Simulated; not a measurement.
**One shape, several levels: CN (SMILES [C]#N)**

Wanted: a comparison of 3 runs (U-r2SCAN0/6-31G, RPA@PBE/6-31G, UCCSDTQ/6-31G) of CN. 

The results are computed with an electronic-structure code.

77 further runs of the same task are left out: 77 set aside as unsound or not needed.

**What is known from experiment.**

**Q: What is the bond length?**
A: Reference works give 1.1718 Å for the gas-phase molecule in its ²Σ ground state [1, 2]. This is the equilibrium separation, derived from molecular spectroscopy [1].

**Q: Where does the C–N stretch lie?**
A: The compiled harmonic wavenumber of gaseous ¹²C¹⁴N is 2068.705 cm⁻¹ [1], the value to set beside a harmonic calculation. Anharmonicity lowers the observed fundamental by roughly 26 cm⁻¹. A gas-phase fundamental of 2046.16 cm⁻¹, quoted from earlier work [4], lies only 22.5 cm⁻¹ below the harmonic value and so appears about 4 cm⁻¹ too high. In solid argon, infrared spectra place the band at 2044.4 cm⁻¹ [3, 4], and that of ¹³CN at 2002.2 cm⁻¹ [4]. These are fundamentals of the trapped radical, which the matrix may shift slightly from the gas.

**Q: What is known of electronic excitation, ionisation and electron attachment?**
A: Laser-induced fluorescence in acetonitrile or methane/nitrogen plasmas excites the B ²Σ⁺ ← X ²Σ⁺ transition at 387 nm [7]; this is a pump wavelength, not a measured absorption maximum. The compiled first ionisation energy is 14 eV [11], a rounded value. For the electron affinity, reference works give 3.82 eV [5] and 3.862 eV [6]; the second agrees with the accepted value, while the first is older and slightly low.

**Q: How strong is the bond, and what is the enthalpy of formation?**
A: The compiled dissociation energy D₀ is 755.6 kJ/mol [10], roughly 10 kJ/mol above the value now accepted. Compiled enthalpies of formation of the gas are 423 ± 4 kJ/mol [8] and, at 0 K, 456 ± 12 kJ/mol [9]. Both are old values, lying on either side of the roughly 440 kJ/mol now accepted, and the difference between them is far too large to come from temperature. None of these three energies is suited to a fine test.

Sources

[1] a printed reference work, on spectroscopic constants of diatomic molecules
[2] a printed reference work, on bond properties of heteronuclear diatomic molecules
[3] "Cyanides, Isocyanides, and Hydrides of Zn, Cd and Hg from Metal Atom and HCN Reactions: Matrix Infrared Spectra and Electronic Structure Calculations" (2021, doi:10.1002/cphc.202100011)
[4] "(Noble Gas) n ‐NC+ Molecular Ions in Noble Gas Matrices: Matrix Infrared Spectra and Electronic Structure Calculations" (2021, doi:10.1002/chem.202103142)
[5] a printed reference work, on molecular dipole moments, polarizabilities and electron affinities
[6] a printed reference work, on electron affinities and ionization of atoms and molecules
[7] a printed reference work, on laser-induced fluorescence detection of plasma species
[8] a printed reference work, on thermochemical and electrochemical data tables
[9] a printed reference work, on standard thermodynamic properties of substances
[10] a printed reference work, on spatial-energy parameters and molecular dissociation energies
[11] a printed reference work, on molecular orbital description of homonuclear diatomic molecules

The runs below aren't set against these values.

## Step 1: Starting point

CN has 2 atoms, charge 0, and is taken as a doublet. SMILES: `[C]#N`. The N2–C1 distance was set to 2.900 Å, away from the relaxed value.

## Step 2: The energy at U-r2SCAN0/6-31G (run 1)

input.yaml

```yaml
crystal:
  periodic: [false, false, false]
  atoms:
    - {symbol: C, position_ang: [1.982382, -0.641594, 1.020791]}
    - {symbol: "N", position_ang: [-0.495600, 0.160400, -0.255200]}
basis:
  gaussian:
    orbitals: 6-31G
magnetization:
  spin_polarized: true
  initial_magnetization: 1
hamiltonian:
  xc: {name: r2SCAN0}
accuracy: high
```

Run with:

```sh
$ dft run input.yaml --threads 1 --pin off --max-ram 2610MiB --events-out events.jsonl --progress --plain --runs-dir runs
```

The program printed:

```text
Warning: RAYON_NUM_THREADS=1 ignored (pool sized by the plan → 1); use --threads N
Functional definition: r2SCAN0
  name "r2SCAN0"
  parameter a = 0.25
  parameter k0 = 0.174
  parameter k1 = 0.065
  parameter a1 = 4.9479
  exchange = (1 - a)*r2scan_x(k0 = k0, k1 = k1, a1 = a1) + a*exact_x
  correlation = r2scan_c
409 factors; integrals over basis functions are off by at most 2.7e-9 eV
mean field evaluation 1: about -2478.7422 eV, gradient 5.0e1 eV
mean field evaluation 2: about -2261.3593 eV, gradient 1.3e2 eV
mean field evaluation 4: about -2418.7852 eV, gradient 7.9e1 eV
mean field evaluation 8: about -2513.0673 eV, gradient 6.4e0 eV
mean field evaluation 16: about -2513.9138 eV, gradient 1.6e-8 eV
mean field evaluation 32: about -2513.9138 eV, gradient 1.9e-8 eV
mean field -2513.91378856 eV, -92.3846277375 hartree, gradient 2.3e-8 eV, S^2 2.686248; 2 other end points of the search recorded, 0 dependent functions left out
reference -2513.91378903 eV, -92.3846277549 hartree; 7, 6 occupied and 11, 12 virtual orbitals, 409 factors
Total energy: -2513.91378903 eV, -92.3846277549 hartree
```

Wall time 2.6 s (1 thread of Intel Xeon Platinum 8375C at 2.90GHz (Ice Lake), shared host); peak memory 0.15 GiB.

## Step 3: A single-point energy at RPA@PBE/6-31G (run 2)

run.yaml

```yaml
crystal:
  periodic: [false, false, false]
  atoms:
    - {symbol: C, position_ang: [1.982382, -0.641594, 1.020791]}
    - {symbol: "N", position_ang: [-0.495600, 0.160400, -0.255200]}
basis:
  gaussian:
    orbitals: 6-31G
magnetization:
  spin_polarized: true
  initial_magnetization: 1
hamiltonian:
  xc: pbe
correlation:
  method: rpa
  frozen_orbitals: {C: 1, "N": 1}
accuracy: high
```

Run with:

```sh
$ dft run run.yaml --threads 1 --pin off --max-ram 2610MiB --events-out events.jsonl --progress --plain --runs-dir runs
```

The program printed (excerpt; [...] marks lines left out):

```text
Warning: RAYON_NUM_THREADS=1 ignored (pool sized by the plan → 1); use --threads N
Functional definition: PBE
  name "PBE"
[...]
409 factors; integrals over basis functions are off by at most 2.7e-9 eV
[...]
mean field -2511.60889118 eV, -92.2999243210 hartree, gradient 2.2e-8 eV, S^2 2.558689; 8 other end points of the search recorded, 0 dependent functions left out
2 core orbitals not correlated: weight in the atoms' cores, before any rotation towards them, 1.000 or more for the frozen orbitals, at most 0.000 for the correlated occupied ones
reference -2504.50439633 eV, -92.0388389509 hartree; 5, 4 occupied and 11, 12 virtual orbitals, 409 factors
Total energy: -2509.50583403 eV, -92.2226383965 hartree
```

It took 2.4 s on 1 thread of Intel Xeon Platinum 8375C at 2.90GHz (Ice Lake), shared host; peak memory 0.12 GiB.

## Step 4: The energy at UCCSDTQ/6-31G (run 3)

job.yaml

```yaml
crystal:
  periodic: [false, false, false]
  atoms:
    - symbol: C
      position_ang: [1.982382, -0.641594, 1.020791]
    - symbol: N
      position_ang: [-0.495600, 0.160400, -0.255200]
basis:
  gaussian:
    orbitals: 6-31G
magnetization:
  spin_polarized: true
  initial_magnetization: 1
correlation:
  method: ccsdtq
  frozen_orbitals: {C: 1, "N": 1}
accuracy: high
scf:
  omitted_lower_state_checks: [cluster_reference, increment]
```

Run with:

```sh
$ dft run job.yaml --threads 1 --pin off --max-ram 2610MiB --events-out events.jsonl --progress --plain --runs-dir runs
```

The program printed:

```text
Warning: RAYON_NUM_THREADS=1 ignored (pool sized by the plan → 1); use --threads N
[... 18 lines left out ...]
2 core orbitals not correlated: weight in the atoms' cores, before any rotation towards them, 1.000 or more for the frozen orbitals, at most 0.000 for the correlated occupied ones
[... 170 lines left out ...]
Total energy: -2507.12252926 eV, -92.1350535615 hartree
Checks for a lower state left out: cluster_reference, increment
```

Wall time 2 min (1 thread of Intel Xeon Platinum 8375C at 2.90GHz (Ice Lake), shared host); peak memory 0.46 GiB.

## Step 5: Overview of the runs

```csv
run,level,frozen core orbitals,energy (Eh),⟨S²⟩,wall time
1,U-r2SCAN0/6-31G,–,-92.384628,2.686,2.6 s
2,RPA@PBE/6-31G,2,-92.222638,2.559,2.4 s
3,UCCSDTQ/6-31G,2,-92.135054,2.755,2 min
```

## Step 6: What came out

| quantity | value |
| --- | --- |
| run 3: total energy | -92.13505 Eh |
| run 3: correlation energy (2 core orbitals frozen) | -72.8 mEh |
| run 3: ⟨S²⟩ of the reference determinant | 2.755 |
| run 3: T1 diagnostic | 0.008 |

**Reading.** Spin contamination of the reference: run 3 ⟨S²⟩ = 2.76, run 1 ⟨S²⟩ = 2.69, run 2 ⟨S²⟩ = 2.56. Where it is this large, the reference is a mixture of spin states, and values that rest on it are in doubt. All runs together took 2.1 min, the longest 2 min.
